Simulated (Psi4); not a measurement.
**CO2 (carbon dioxide) at TD-wB97/6-311G(d) (density fitting, C-PCM tetrahydrofuran, save jk yes, triplets also)**

Wanted: the excited states of CO2 (carbon dioxide). 

The results are computed with Psi4 1.11.

1 further run of the same task is left out (set aside as unsound or not needed).

**What is known from experiment.**

High-resolution infrared absorption of the gas in a long-path cell gives band centres for ¹²C¹⁶O₂ of 1932.477 ± 0.004 cm⁻¹ (3ν₂) and 2076.890 ± 0.003 cm⁻¹ (ν₁+ν₂), two levels mixed by Fermi resonance [2]. The second lies a few hundredths of a cm⁻¹ above the position calculated in the same paper from earlier constants [2], more than its quoted error but immaterial for electronic structure. In ¹³C¹⁶O₂ the ν₁+ν₂ band is at 2037.093 ± 0.006 cm⁻¹ [2]. Hot bands of ¹²C¹⁶O₂, which are differences between excited levels, lie at 2093.356 ± 0.004 and 2129.769 ± 0.005 cm⁻¹ [2].

Rotational constants of the excited ¹²C¹⁶O₂ levels, for the c and d components of the l-doublets, are 0.390723 and 0.391677 cm⁻¹ (3ν₂) and 0.390377 and 0.391311 cm⁻¹ (ν₁+ν₂) [2]. The c component of ν₁+ν₂ in ¹³C¹⁶O₂ has 0.39004 cm⁻¹ [2], almost unchanged because carbon sits at the centre of mass. None of these is an equilibrium constant.

Coherent Raman spectra taken in a laminar methane/air diffusion flame show the ν₁/2ν₂ Fermi dyad at 1285 and 1388 cm⁻¹, with hot-band peaks at 1265 and 1409 cm⁻¹ [13]. Neither main peak is a pure symmetric stretch; the harmonic frequency falls between them.

Reference works give a C=O length of 1.162 Å from spectroscopy [9], an average dipole polarizability of 2.911 × 10⁻²⁴ cm³ [11] and a proton affinity of 540.5 kJ/mol [12]. For the gas they give a formation enthalpy of −94.1 kcal/mol at 298 K [4], a standard entropy of 213.6 J/(mol K) [14] and a room-temperature Cv of 6.86 cal/(mol K) [5].

Oxygen K-edge energies come from photoion yield, calibrated on X-ray emission of helium-like nitrogen, and carry ±0.04 eV. The main resonance is a barely resolved blend, fitted with O 1s→π* at 535.334 eV and a component tentatively assigned to 3sσ at 535.582 eV [3]. Rydberg peaks follow at 538.487 eV (3pπu) and 539.595 eV (3dπg) [8]. Between them, 538.720 eV is a blend of 3pσu and 3pπu, while 538.908 and 539.197 eV are both assigned to 4sσg with 3pσu [3], so these three test single transitions less sharply.

Complexation energies converted from infrared enthalpies in liquid argon are −19.8 ± 0.8 kJ/mol with trimethylamine, averaged over ¹²CO₂ and ¹³CO₂ [10], and −16.6 ± 0.8 kJ/mol with dimethyl ether, quoted from earlier work [10].

Two-photon photoelectron spectra from an X-ray laser put the double core-hole ionisation potentials at 1173.2 ± 1.6 eV (both holes in one O 1s shell) and 848.6 ± 1.6 eV (one each in O 1s and C 1s) [6]. Electron coincidence measurements place the former 3.75 ± 0.4 eV below its counterpart in CO [7].

The most doubtful value is the change of ¹³C shielding caused by helium at room temperature, 2.47 ± 0.21 ppm mL/mol after subtraction of an estimated bulk susceptibility term [1]. It stands well above the calculation in the same paper [1], by more than the errors given for the two.

Sources

[1] "Weak intermolecular interactions in gas-phase NMR" (2011, arXiv:1107.5261)
[2] "Absorption Bands of Carbon Dioxide From 5.3 to 4.6 Microns" (1963, doi:10.6028/jres.067A.020)
[3] "A new benchmark of soft X-ray transition energies of Ne, CO2, and SF6: paving a pathway towards ppm accuracy" (2022, doi:10.1140/epjd/s10053-022-00355-0)
[4] a printed reference work, on thermochemistry and bonding of p-block element oxides
[5] a printed reference work, on kinetic theory and specific heats of gases
[6] "Experimental Verification of the Chemical Sensitivity of Two-Site Double Core-Hole States Formed by an X-ray FEL" (2012, arXiv:1205.0423)
[7] "Specific chemical bond relaxation unravelled by analysis of shake-up satellites in the oxygen single site double core hole spectrum of CO$_2$" (2021, arXiv:2105.13918)
[8] "A new benchmark of soft X-ray transition energies of Ne, CO$_2$, and SF$_6$: paving a pathway towards ppm accuracy" (2022, arXiv:2203.03725)
[9] a printed reference work, on spectroscopic constants of small gas molecules
[10] "A Combined Experimental/Quantum-Chemical Study of Tetrel, Pnictogen, and Chalcogen Bonds of Linear Triatomic Molecules" (2021, doi:10.3390/molecules26226767)
[11] a printed reference work, on average electric dipole polarizabilities of molecules
[12] a printed reference work, on gas-phase proton affinities of small molecules
[13] "The ro-vibrational $\nu_2$ mode spectrum of methane investigated by ultrabroadband coherent Raman spectroscopy" (2023, arXiv:2307.12740)
[14] a printed reference work, on thermochemical and physical properties of inorganic compounds

This is context; the session makes no direct comparison.

## Step 1: The system as given

CO2 has 3 atoms, charge 0, and is taken as a singlet. As SMILES, `O=C=O`. The shape is that of a GFN2-xTB optimisation.

Bond lengths: O1–C2 1.144 Å, C2–O3 1.144 Å. Angles: O1–C2–O3 180.0°.

## Step 2: The vertical excitations at TD-wB97/6-311G(d) (density fitting, C-PCM tetrahydrofuran, save jk yes, triplets also)

co2.inp reads:

```
memory 1.6 GB

molecule {
  0 1
  O      0.367370    -1.079490     0.087210
  C      0.000170     0.000090     0.000100
  O     -0.367540     1.079400    -0.087300
  symmetry c1
  no_reorient
  no_com
}

set {
  basis 6-311G*
  save_jk true
  pcm true
}

pcm = {
  Units = Angstrom
  Medium {
    SolverType = CPCM
    Solvent = THF
  }
  Cavity {
    Type = GePol
    RadiiSet = Bondi
    Scaling = True
    Area = 0.4
    Mode = Implicit
  }
}

from psi4.driver.procrouting.response.scf_response import tdscf_excitations
e, wfn = energy('wb97', return_wfn=True)
states = tdscf_excitations(wfn, states=5, tda=False, triplets='also')
```

Launch:

```bash
$ psi4 -i co2.inp -o co2.out -n 1
```

co2.out:

```text
Psi4 1.11 release

  PCM or DDX continuum solvation does not make use of molecular symmetry: further calculations in C1 point group.

   => Loading Basis Set <=

    Name: 6-311G*
    Role: ORBITAL
    Keyword: BASIS

         ---------------------------------------------------------
                                   SCF
                              RKS Reference
                        1 Threads,   1525 MiB Core
         ---------------------------------------------------------

  ==> Geometry <==

    Molecular point group: c1
    Full point group: C1

    Geometry (in Angstrom), charge = 0, multiplicity = 1:

       Center              X                  Y                   Z               Mass
    ------------   -----------------  -----------------  -----------------  -----------------
         O            0.367370000000    -1.079490000000     0.087210000000    15.994914619570
         C            0.000170000000     0.000090000000     0.000100000000    12.000000000000
         O           -0.367540000000     1.079400000000    -0.087300000000    15.994914619570

  Running in c1 symmetry.

  Rotational constants: A = 18441751.46775  B =      0.40293  C =      0.40293 [cm^-1]
  Rotational constants: A = 552869800234.22681  B =  12079.56474  C =  12079.56447 [MHz]
  Nuclear repulsion =   59.228958234147981

  Charge       = 0
  Multiplicity = 1
  Electrons    = 22
  Nalpha       = 11
  Nbeta        = 11

  ==> Algorithm <==

  SCF Algorithm Type is DF.
  DIIS enabled.
  MOM disabled.
  Fractional occupation disabled.
  Guess Type is SAD.
  Energy threshold   = 1.00e-06
  Density threshold  = 1.00e-06
  Integral threshold = 1.00e-12

  ==> Primary Basis <==

  Basis Set: 6-311G*
    Blend: 6-311G*
    Number of shells: 24
    Number of basis functions: 54
    Number of Cartesian functions: 57
    Spherical Harmonics?: true
    Max angular momentum: 2

  ==> DFT Potential <==

   => LibXC <=

    Version 7.1.2

   => Composite Functional: WB97 <=

    wB97 GGA Exchange-Correlation Functional

    Deriv               =              1
    GGA                 =           TRUE
    Meta                =          FALSE

    Exchange Hybrid     =          FALSE
    MP2 Hybrid          =          FALSE

   => Exchange-Correlation Functionals <=

    1.0000   wB97 range-separated functional

   => Exact (HF) Exchange <=

    1.0000            HF,LR [omega = 0.4000]

   => LibXC Density Thresholds  <==

    XC_HYB_GGA_XC_WB97:  1.00E-14

   => Molecular Quadrature <=

    Radial Scheme          =       TREUTLER
    Pruning Scheme         =           NONE
    Nuclear Scheme         =       TREUTLER

    Blocking Scheme        =         OCTREE
    BS radius alpha        =              1
    Pruning alpha          =              1
    Radial Points          =             75
    Spherical Points       =            302
    Total Points           =          64496
    Total Blocks           =            550
    Max Points             =            254
    Max Functions          =             54
    Weights Tolerance      =       1.00E-15

   => Loading Basis Set <=

    Name: (6-311G* AUX)
    Role: JKFIT
    Keyword: DF_BASIS_SCF

  **PSI4:PCMSOLVER Interface Active**

-----------------------------------------------------------------------
   PCMSolver: An Open Source API for the Polarizable Continuum Model
                   PCMSolver undefined+0c386ac

 Source repository:
 Documentation:
 PCMSolver initialized on: Tuesday, 08 December 2026 06:07 PM
-----------------------------------------------------------------------

~~~~~~~~~~ PCMSolver ~~~~~~~~~~
Using CODATA 2010 set of constants.
Input parsing done API-side
========== Cavity
Atomic radii set:
Cavity type: GePol
Average tesserae area = 0.4 Ang^2
Solvent probe radius = 2.9 Ang
Number of spheres = 3 [initial = 3; added = 0]
Number of finite elements = 280 (0 pruned)
Number of irreducible finite elements = 280
============ Spheres list (in Angstrom)
 Sphere   on   Radius   Alpha       X            Y            Z
-------- ---- -------- ------- -----------  -----------  -----------
   1      O    1.5200   1.20     0.367370     -1.079490     0.087210
   2      C    1.7000   1.20     0.000170     0.000090     0.000100
   3      O    1.5200   1.20     -0.367540     1.079400     -0.087300
========== Static solver
Solver Type: C-PCM
PCM matrix hermitivitized
Correction = 0.00
============ Medium
Medium initialized from solvent built-in data.
Solvent name:          Tetrahydrofurane
Static  permittivity = 7.58
Optical permittivity = 1.97
Solvent radius =       2.90 Ang
.... Inside
Green's function type: vacuum
.... Outside
Green's function type: uniform dielectric
Permittivity = 7.58

  ==> Integral Setup <==

  DFHelper Memory: AOs need 0.016 GiB; user supplied 1.030 GiB.
  SCF_SUBTYPE=INCORE selected. In-core MEM_DF algorithm will be used.
  Using in-core AOs.

  ==> MemDFJK: Density-Fitted J/K Matrices <==

    J tasked:                   Yes
    K tasked:                    No
    wK tasked:                  Yes
    Omega:                4.000E-01
    Memory [MiB]:              1054
    Algorithm:                 Core
    Schwarz Cutoff:           1E-12
    Mask sparsity (%):       1.0974
    Fitting Condition:        1E-10

   => Auxiliary Basis Set <=

  Basis Set: (6-311G* AUX)
    Blend: CC-PVTZ-JKFIT
    Number of shells: 75
    Number of basis functions: 237
    Number of Cartesian functions: 288
    Spherical Harmonics?: true
    Max angular momentum: 4

  Cached 100.0% of DFT collocation blocks in 0.088 [GiB].

  Minimum eigenvalue in the overlap matrix is 7.8901842348E-03.
  Reciprocal condition number of the overlap matrix is 2.0022845032E-03.
    Using symmetric orthogonalization.

  ==> Pre-Iterations <==

  SCF Guess: Superposition of Atomic Densities via on-the-fly atomic UHF (no occupation information).

   -------------------------
    Irrep   Nso     Nmo
   -------------------------
     A         54      54
   -------------------------
    Total      54      54
   -------------------------

  ==> Iterations <==

                           Total Energy        Delta E     RMS |[F,P]|

   @DF-RKS iter SAD:  -187.99275730256744   -1.87993e+02   0.00000e+00
   @DF-RKS iter   1:  -188.50605687311707   -5.13300e-01   1.07770e-02 DIIS/ADIIS
   @DF-RKS iter   2:  -188.49479373968035    1.12631e-02   1.14560e-02 DIIS/ADIIS
   @DF-RKS iter   3:  -188.61040044283948   -1.15607e-01   3.73233e-04 DIIS/ADIIS
   @DF-RKS iter   4:  -188.61054460842109   -1.44166e-04   9.44655e-05 DIIS
   @DF-RKS iter   5:  -188.61055432584845   -9.71743e-06   1.09350e-05 DIIS
   @DF-RKS iter   6:  -188.61055452014898   -1.94301e-07   2.12340e-06 DIIS
   @DF-RKS iter   7:  -188.61055452828563   -8.13665e-09   7.47896e-07 DIIS
  Energy and wave function converged.

  ==> Post-Iterations <==

   Electrons on quadrature grid:
      Ntotal   =   22.0000005935 ; deviation = 5.935e-07

    Orbital Energies [Eh]
    ---------------------

    Doubly Occupied:

       1A    -19.060250     2A    -19.060195     3A    -10.306437
       4A     -1.303160     5A     -1.257268     6A     -0.683470
       7A     -0.650793     8A     -0.650793     9A     -0.640917
      10A     -0.482681    11A     -0.482681

    Virtual:

      12A      0.163806    13A      0.163807    14A      0.193001
      15A      0.417987    16A      0.473652    17A      0.473652
      18A      0.635823    19A      0.760735    20A      0.807192
      21A      0.870562    22A      0.870562    23A      1.051996
      24A      1.051996    25A      1.198238    26A      1.309705
      27A      1.309714    28A      1.389986    29A      1.523112
      30A      1.523112    31A      1.666566    32A      2.596415
      33A      2.596415    34A      2.790959    35A      2.847384
      36A      2.847386    37A      2.970081    38A      2.970082
      39A      3.180605    40A      3.180606    41A      3.261473
      42A      3.694513    43A      3.713024    44A      3.759330
      45A      3.759330    46A      4.968784    47A      4.968784
      48A      5.070037    49A      5.070037    50A      5.555383
      51A      5.781425    52A     24.435654    53A     49.667177
      54A     49.923907

    Final Occupation by Irrep:
              A
    DOCC [    11 ]
    NA   [    11 ]
    NB   [    11 ]

  @DF-RKS Final Energy:  -188.61055452828563

   => Energetics <=

    Nuclear Repulsion Energy =             59.2289582341479814
    One-Electron Energy =                -374.5197663891539719
    Two-Electron Energy =                 144.7649698472760065
    DFT Exchange-Correlation Energy =     -18.0816406466939519
    Empirical Dispersion Energy =           0.0000000000000000
    VV10 Nonlocal Energy =                  0.0000000000000000
    PCM Polarization Energy =              -0.0030755738616703
    Total Energy =                       -188.6105545282856326

Computation Completed

Properties will be evaluated at   0.000000,   0.000000,   0.000000 [a0]

Properties computed using the SCF density matrix

 Multipole Moments:

 ------------------------------------------------------------------------------------
     Multipole            Electronic (a.u.)      Nuclear  (a.u.)        Total (a.u.)
 ------------------------------------------------------------------------------------

 L = 1.  Multiply by 2.5417464519 to convert [e a0] to [Debye]
 Dipole X            :          0.0009348           -0.0006425            0.0002923
 Dipole Y            :          0.0006164           -0.0003402            0.0002762
 Dipole Z            :          0.0004046           -0.0002268            0.0001778
 Magnitude           :                                                    0.0004397

 ------------------------------------------------------------------------------------

	total time  =          1 seconds =       0.02 minutes

******************************************************************************************
**********                               WARNING                                **********
**********       The names of excited state variables changed between 1.5       **********
**********     and 1.6. For a quick solution, remove the symmetry specifier     **********
**********   from the variable name. For full details, see 'Notes on Psivars'   **********
**********                        in the documentation.                         **********
******************************************************************************************

         ---------------------------------------------------------
                         TDSCF excitation energies
         ---------------------------------------------------------

  ==> Options <==

     Residual threshold  : 1.0000e-04
     Initial guess       : denominators
     Reference           : RHF
     Solver type         : RPA (Hamiltonian)

  ==> Requested Excitations <==

      3 singlet states with A symmetry

  ==> Seeking the lowest 3 singlet states with A symmetry

                        Generalized Hamiltonian Solver

  ==> Options <==

    Max number of iterations        = 60
    Eigenvector tolerance           = 1.0000e-04
    Max number of expansion vectors = 600

  => Iterations <=
                              Max[D[value]]     Max[|R|]   # vectors
  HamiltonianSolver iter   1:   3.56387e-01  1.11343e-01     12
  HamiltonianSolver iter   2:   2.53663e-03  1.51432e-02     18
  HamiltonianSolver iter   3:   7.14457e-05  2.33866e-03     24
  HamiltonianSolver iter   4:   8.13671e-07  1.45389e-04     30
  HamiltonianSolver iter   5:   1.53817e-09  7.50635e-05     32      Converged

  ==> Requested Excitations <==

      2 triplet states with A symmetry

  ==> Seeking the lowest 2 triplet states with A symmetry

                        Generalized Hamiltonian Solver

  ==> Options <==

    Max number of iterations        = 60
    Eigenvector tolerance           = 1.0000e-04
    Max number of expansion vectors = 400

  => Iterations <=
                              Max[D[value]]     Max[|R|]   # vectors
  HamiltonianSolver iter   1:   3.24730e-01  2.39081e-01      8
  HamiltonianSolver iter   2:   2.15103e-02  6.70138e-02     12
  HamiltonianSolver iter   3:   5.24802e-04  7.84431e-03     16
  HamiltonianSolver iter   4:   2.77549e-06  9.23617e-04     20
  HamiltonianSolver iter   5:   4.59489e-08  8.53613e-05     24      Converged

******************************************************************************************
**********                               WARNING                                **********
**********  Length-gauge rotatory strengths are **NOT** gauge-origin invariant  **********
******************************************************************************************

                                    Excitation Energy         Total Energy        Oscillator Strength             Rotatory Strength
     #   Sym: GS->ES (Trans)        au              eV              au          au (length)    au (velocity)    au (length)    au (velocity)
    ---- -------------------- --------------- --------------- --------------- --------------- --------------- --------------- ---------------
     1        A->A (3 A)       0.21445         5.83542        -188.39611       0.0000          0.0000          0.0000         -0.0000
     2        A->A (3 A)       0.31942         8.69186        -188.29113       0.0000          0.0000          0.0000         -0.0000
     3        A->A (1 A)       0.34185         9.30221        -188.26870       0.0000          0.0000         -0.0000          0.0000
     4        A->A (1 A)       0.35377         9.62663        -188.25678       0.0000          0.0000          0.0000          0.0000
     5        A->A (1 A)       0.35378         9.62681        -188.25678       0.0000          0.0000          0.0000          0.0000

Contributing excitations and de-excitations
Only contributions with abs(coeff) > 1.00e-01 will be printed:

Excited State    1 (3 A):   0.21445 au   212.47 nm f = 0.0000
  Sums of squares: Xssq =  1.081404e+00; Yssq =  8.140382e-02; Xssq - Yssq =  1.000000e+00
     10a  ->  13a    -0.726914 (52.840%)
     11a  ->  12a    -0.726909 (52.840%)
     10a  <-  13a    -0.193139 ( 3.730%)
     11a  <-  12a    -0.193137 ( 3.730%)

Excited State    2 (3 A):   0.31942 au   142.64 nm f = 0.0000
  Sums of squares: Xssq =  1.006039e+00; Yssq =  6.039476e-03; Xssq - Yssq =  1.000000e+00
     10a  ->  12a     0.707297 (50.027%)
     11a  ->  13a     0.707288 (50.026%)

Excited State    3 (1 A):   0.34185 au   133.28 nm f = 0.0000
  Sums of squares: Xssq =  1.001828e+00; Yssq =  1.827934e-03; Xssq - Yssq =  1.000000e+00
     10a  ->  12a    -0.706276 (49.883%)
     11a  ->  13a     0.706256 (49.880%)

Excited State    4 (1 A):   0.35377 au   128.79 nm f = 0.0000
  Sums of squares: Xssq =  1.000666e+00; Yssq =  6.657379e-04; Xssq - Yssq =  1.000000e+00
     10a  ->  12a    -0.705859 (49.824%)
     11a  ->  13a    -0.705881 (49.827%)

Excited State    5 (1 A):   0.35378 au   128.79 nm f = 0.0000
  Sums of squares: Xssq =  1.000665e+00; Yssq =  6.652566e-04; Xssq - Yssq =  1.000000e+00
     10a  ->  13a    -0.705868 (49.825%)
     11a  ->  12a     0.705872 (49.826%)

******************************************************************************************
**********                               WARNING                                **********
**********       The names of excited state variables changed between 1.5       **********
**********     and 1.6. For a quick solution, remove the symmetry specifier     **********
**********   from the variable name. For full details, see 'Notes on Psivars'   **********
**********                        in the documentation.                         **********
******************************************************************************************

    Psi4 run time: 0:00:06.80
```

It took 7.8 s on 1 thread of Intel Xeon 6975P-C (Granite Rapids), shared host; peak memory 0.31 GiB.

The roots found:

| excited state | energy (eV) | strength | label |
| --- | --- | --- | --- |
| 1 | 5.835 | 0.0000 | A 3 |
| 2 | 8.692 | 0.0000 | A 3 |
| 3 | 9.302 | 0.0000 | A 1 |
| 4 | 9.627 | 0.0000 | A 1 |
| 5 | 9.627 | 0.0000 | A 1 |

## Step 3: Outcome

At TD-wB97/6-311G* (density fitting, C-PCM tetrahydrofuran, save jk yes, triplets also):

| quantity | value |
| --- | --- |
| ground-state or mean-field energy | -188.61055 Eh |
| dipole moment (wB97 Kohn–Sham density) | 0.00 D |
| HOMO energy (wB97 Kohn–Sham orbitals) | -13.13 eV |
| LUMO energy (wB97 Kohn–Sham orbitals) | 4.46 eV |
| HOMO–LUMO gap (wB97 Kohn–Sham orbitals) | 17.59 eV |
| solvent term in the energy | -8.1 kJ/mol |
| lowest excitation energy | 5.84 eV |
